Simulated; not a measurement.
# MnSe (Fm-3m): relaxation of cell and ions

Aim: a relaxation of cell and ions, for MnSe (Fm-3m), run from a script.

The COD entry's cell or inner coordinates are ideal or old and differ from later refinements, so a difference from it is no clean test against experiment.

Program: the Python package of the program. Level of theory: DFT r2SCAN, plane waves, PAW. These are calculated values, not measurements.

**What was measured.**

From a printed reference work, data compilation, for a bulk crystal of MnSe: lattice constant a 5.464 Å.

The runs below are set against these values where they give the same quantity.

**1. Starting point**

Symmetry: Fm-3m, No. 225, cubic system. Conventional cell: a = 5.440 Å, b = 5.440 Å, c = 5.440 Å, α = 90.00°, β = 90.00°, γ = 90.00°. Mn (site symmetry m-3m) has 6 Se at 2.72 Å as nearest neighbours. Se (site symmetry m-3m) has 6 Mn at 2.72 Å as nearest neighbours.

mnse.vasp, read by the script:

```text
MnSe
1.0
   0.00000000    2.72000000    2.72000000
   2.72000000    0.00000000    2.72000000
   2.72000000    2.72000000    0.00000000
Mn Se
1 1
Direct
   0.00000000    0.00000000    0.00000000
   0.50000000    0.50000000    0.50000000
```

**2. Script**

The input, run_vcrelax.py:

```python
"""Cell relaxation of MnSe."""

import json
import warnings

import dft as az
from ase import Atoms
from ase.io import read
from ase.io import write
from ase.neighborlist import neighbor_list
import matplotlib.pyplot as plt
import numpy as np

def edges_and_angles(cell):
    cell = np.asarray(cell)
    a, b, c = np.linalg.norm(cell, axis=1)
    cosines = cell[1] @ cell[2] / (b * c), cell[0] @ cell[2] / (a * c), cell[0] @ cell[1] / (a * b)
    return (a, b, c, *np.degrees(np.arccos(cosines)))


def main() -> None:
    warnings.simplefilter("ignore", az.DeckWarning)

    atoms = read("mnse.vasp", format="vasp")
    system = az.Crystal.from_ase(atoms).moments(Mn=5.2)

    # every cell quantity that the symmetry leaves free
    base = (
        system.calculation()
        .functional(az.Functional.R2SCAN)
        .pseudopotentials("paw")
        .kpoints(mesh=(8, 8, 8), center="gamma")
        .occupations("Marzari-Vanderbilt")
        .spin(az.SpinTreatment.COLLINEAR)
        .relax(force_tolerance=0.05, cell=True)
        .density_of_states(energy_step=0.05, method="smearing", broadening_width=0.15, projected=True)
    )
    out = base.run(threads=1, events_out="mnse.ndjson")
    with open("mnse.ndjson") as stream:
        events = [json.loads(line) for line in stream]
    steps = [e["data"] for e in events if e["event"] == "relax_step"]
    report = out.report
    print("step   energy (eV)     max comp. (eV/A)   P (GPa)  SCF")
    for s in steps:
        print(f"{s['step']:4d} {s['lagrangian_ev']:15.5f} {s['allowed_force_max_ev_ang']:12.4f} {s['pressure_gpa']:10.3f} {s['n_scf']:5d}")

    first, last = steps[0], steps[-1]
    symbols = [site.symbol for site in out.lattice.sites]
    print(f"energy gained {first['lagrangian_ev'] - last['lagrangian_ev']:.4f} eV in {len(steps) - 1} steps")
    for label, vectors in (("before", first["cell_ang"]), ("after", out.lattice.cell_ang)):
        print(label, "a b c (A) {:.4f} {:.4f} {:.4f}  angles {:.2f} {:.2f} {:.2f}".format(*edges_and_angles(vectors)), f" V = {abs(np.linalg.det(vectors)):.3f} A^3")
    print("final stress xx yy zz (GPa, compression positive):", np.round(np.diag(report["stress_gpa"]), 3) + 0.0)

    fig, (top, bottom) = plt.subplots(2, 1, sharex=True, figsize=(4.5, 4))
    top.plot([s["lagrangian_ev"] - last["lagrangian_ev"] for s in steps], "o-")
    top.set_ylabel("E - E(final) (eV)")
    bottom.semilogy([max(s["allowed_force_max_ev_ang"], 1e-6) for s in steps], "s-")
    bottom.set(xlabel="step", ylabel="largest force (eV/A)")
    fig.tight_layout()
    fig.savefig("relax.png", dpi=100)

    final = Atoms(symbols, positions=last["positions_ang"], cell=out.lattice.cell_ang, pbc=True)
    i, j, d = neighbor_list("ijd", final, 4.5)
    print("neighbours within 1.15 times the shortest distance of each atom (A)")
    for atom in range(len(final)):
        near = [m for m in np.argsort(d) if i[m] == atom]
        shell = [m for m in near if d[m] < 1.15 * d[near[0]]]
        print(f"{symbols[atom]}{atom} ({len(shell)}):", ", ".join(f"{symbols[j[m]]} {d[m]:.3f}" for m in shell))

    relaxed = Atoms(symbols, positions=[site.position_ang for site in out.lattice.sites], cell=out.lattice.cell_ang, pbc=True)
    write("relaxed.extxyz", relaxed, format="extxyz")

    for key in ("converged", "n_iterations", "n_electrons", "n_kpoints", "n_pw", "n_symmetry_ops", "free_energy_ev", "fermi_energy_ev"):
        print(f"{key:18s} {report[key]}")

    # d-band centre and width over a window about the Fermi level
    dos = out.density_of_states()
    energy = np.asarray(dos.energies_ev) - dos.fermi_ev
    window = (energy > -12) & (energy < 3)
    for index, site in enumerate(out.projected_density_of_states().sites):
        for shell in site.shells:
            if shell.l == 2:
                g = sum(np.sum(part.g_bin_mean_per_ev, axis=0) for part in shell.curves)[window]
                if g.sum() > 1e-6:
                    centre = (g * energy[window]).sum() / g.sum()
                    width = np.sqrt((g * (energy[window] - centre) ** 2).sum() / g.sum())
                    print(f"site {index} {site.species} {shell.label}: centre {centre:.3f} eV, rms width {width:.3f} eV")


if __name__ == "__main__":
    main()
```

**3. The input behind the calls**

The package turns the script's settings into the engine's input:

```yaml
crystal:
  lattice:
    - [0.0, 2.72, 2.72]
    - [2.72, 0.0, 2.72]
    - [2.72, 2.72, 0.0]
  atoms:
    - { symbol: Mn, position: [0.0, 0.0, 0.0] }
    - { symbol: Se, position: [0.5, 0.5, 0.5] }
kpoints:
  mp_grid:
    grid: [8, 8, 8]
    shift: [0.0, 0.0, 0.0]
hamiltonian:
  xc: r2scan
  pseudopotentials:
    kind: paw
magnetization:
  spin_polarized: true
  per_species:
    Mn: 5.2
scf:
  occupations:
    method: cold
relax:
  f_tol: 0.05
  cell: {}
output:
  dos:
    de: 0.05
    method:
      smearing:
        sigma: 0.15
    projected: true
```

**4. Running it**

Run with:

```
python run_vcrelax.py
```

Standard output:

```text
step   energy (eV)     max comp. (eV/A)   P (GPa)  SCF
   1     -9383.83125       0.0000      1.169    16
   2     -9383.83307       0.0000     -0.352    10
   3     -9383.83339       0.0000      0.002     7
   4     -9383.83367       0.0000      0.006    10
energy gained 0.0024 eV in 3 steps
before a b c (A) 3.8467 3.8467 3.8467  angles 60.00 60.00 60.00  V = 40.247 A^3
after a b c (A) 3.8678 3.8678 3.8678  angles 60.00 60.00 60.00  V = 40.916 A^3
final stress xx yy zz (GPa, compression positive): [0.006 0.006 0.006]
neighbours within 1.15 times the shortest distance of each atom (A)
Mn0 (6): Se 2.735, Se 2.735, Se 2.735, Se 2.735, Se 2.735, Se 2.735
Se1 (6): Mn 2.735, Mn 2.735, Mn 2.735, Mn 2.735, Mn 2.735, Mn 2.735
converged          True
n_iterations       10
n_electrons        31.0
n_kpoints          29
n_pw               1037
n_symmetry_ops     48
free_energy_ev     -9383.833673971138
fermi_energy_ev    10.83541067406695
site 0 Mn 3D: centre -1.348 eV, rms width 3.005 eV
site 1 Se 3D: centre -1.639 eV, rms width 2.919 eV
```

Wall time 29 s (1 thread of Arm Neoverse V2, shared host); peak memory 0.63 GiB.

relaxed.extxyz, as written:

```xyz
2
Lattice="0.0 2.734982828969336 2.734982828969336 2.734982828969336 4.967987732073199e-34 2.734982828969336 2.734982828969336 2.734982828969336 4.45845052878364e-34" Properties=species:S:1:pos:R:3 pbc="T T T"
Mn       0.00000000       0.00000000      -0.00000000
Se       2.73498283       2.73498283       2.73498283
```

**5. Size and end state of the run**

The report of the run holds:

```csv
item,value
SCF cycles in all,43
k-points solved,29
plane waves,1037
bands,23
valence electrons,31
free energy (eV),-9383.83367
Fermi level (eV),10.835
pressure (GPa; positive when compressed),0.01
```

**6. How the relaxation went**

The steps of the relaxation:

| step | energy from step 1 (eV/cell) | largest force component (eV/Å) | pressure (GPa) | volume (Å³) |
| --- | --- | --- | --- | --- |
| 1 | 0.0000 | 0.0000 | 1.17 | 40.25 |
| 2 | -0.0018 | 0.0000 | -0.35 | 41.12 |
| 3 | -0.0021 | 0.0000 | 0.00 | 40.92 |
| 4 | -0.0024 | 0.0000 | 0.01 | 40.92 |

Step 1 is the start. Step 4 repeats the geometry before it on a plane-wave basis chosen anew for that cell, so its energy need not be comparable with the rows above.

Lengths and angles in the start's conventional setting:

|  | before | after | change |
| --- | --- | --- | --- |
| a (Å) | 5.440 | 5.470 | +0.6 % |
| b (Å) | 5.440 | 5.470 | +0.6 % |
| c (Å) | 5.440 | 5.470 | +0.6 % |
| volume (Å³/atom) | 20.12 | 20.46 | +1.7 % |
| shortest distance (Å) | 2.720 | 2.735 | +0.6 % |
| space group (0.01 Å) | Fm-3m | Fm-3m | same |

Forces and stress were held to the start's 48 operations: a distortion of lower symmetry was not tested.

**7. Summary of results**

```
                                         quantity                                                                      value
                                      free energy                                         -9383.8337 eV (-4691.9168 eV/atom)
                           moment, net / absolute                                                    5.00 / 5.00 μB per cell
                          moves of the relaxation                                                                          2
energy gained (ahead of the last change of basis)                                                               1.1 meV/atom
                     last largest force component                                                                0.0000 eV/Å
                        relaxed conventional cell  a = 5.470 Å, b = 5.470 Å, c = 5.470 Å, α = 90.00°, β = 90.00°, γ = 90.00°
                           space group at the end                                                                      Fm-3m
```

What this shows: A measured lattice constant a of MnSe is 5.464 Å (a printed reference work, data compilation); the calculated 5.470 Å misses it by +0.1 %. That is the cell relaxed with r2SCAN, without thermal expansion or zero-point motion. The volume grew by 1.7 % over 2 moves, and the space group stayed Fm-3m. Forces vanish by symmetry, so the ions can't move, and the end may be a saddle. Cold and Methfessel-Paxton smearing aren't meant for a gap as narrow as their width. The zero of the levels is a convention of the potentials, so an absolute Fermi energy is no work function. Projections exist only for the shells that the potentials hold, some of them semicore, and samples at single energies can miss narrow peaks. Energies along a relaxation are free energies. Rows at an unchanged volume are solved on a plane-wave basis chosen afresh for that cell, so the energy jumps there and such rows are no steps of the walk. Edges and angles that the script prints are those of the cell as typed, here a primitive one. With one magnetic atom the cell can hold only ferromagnetic order. Of the deposited cell: the entry's cell lengths or inner coordinates differ somewhat from later room-temperature determinations. Without a Hubbard U or exact exchange, semilocal functionals often make such 3d compounds metallic or too weakly gapped. The computed bands are complete only to about 8.4 eV above the Fermi level; beyond that the density of states is undercounted. A band centre counts only the states inside the window taken.
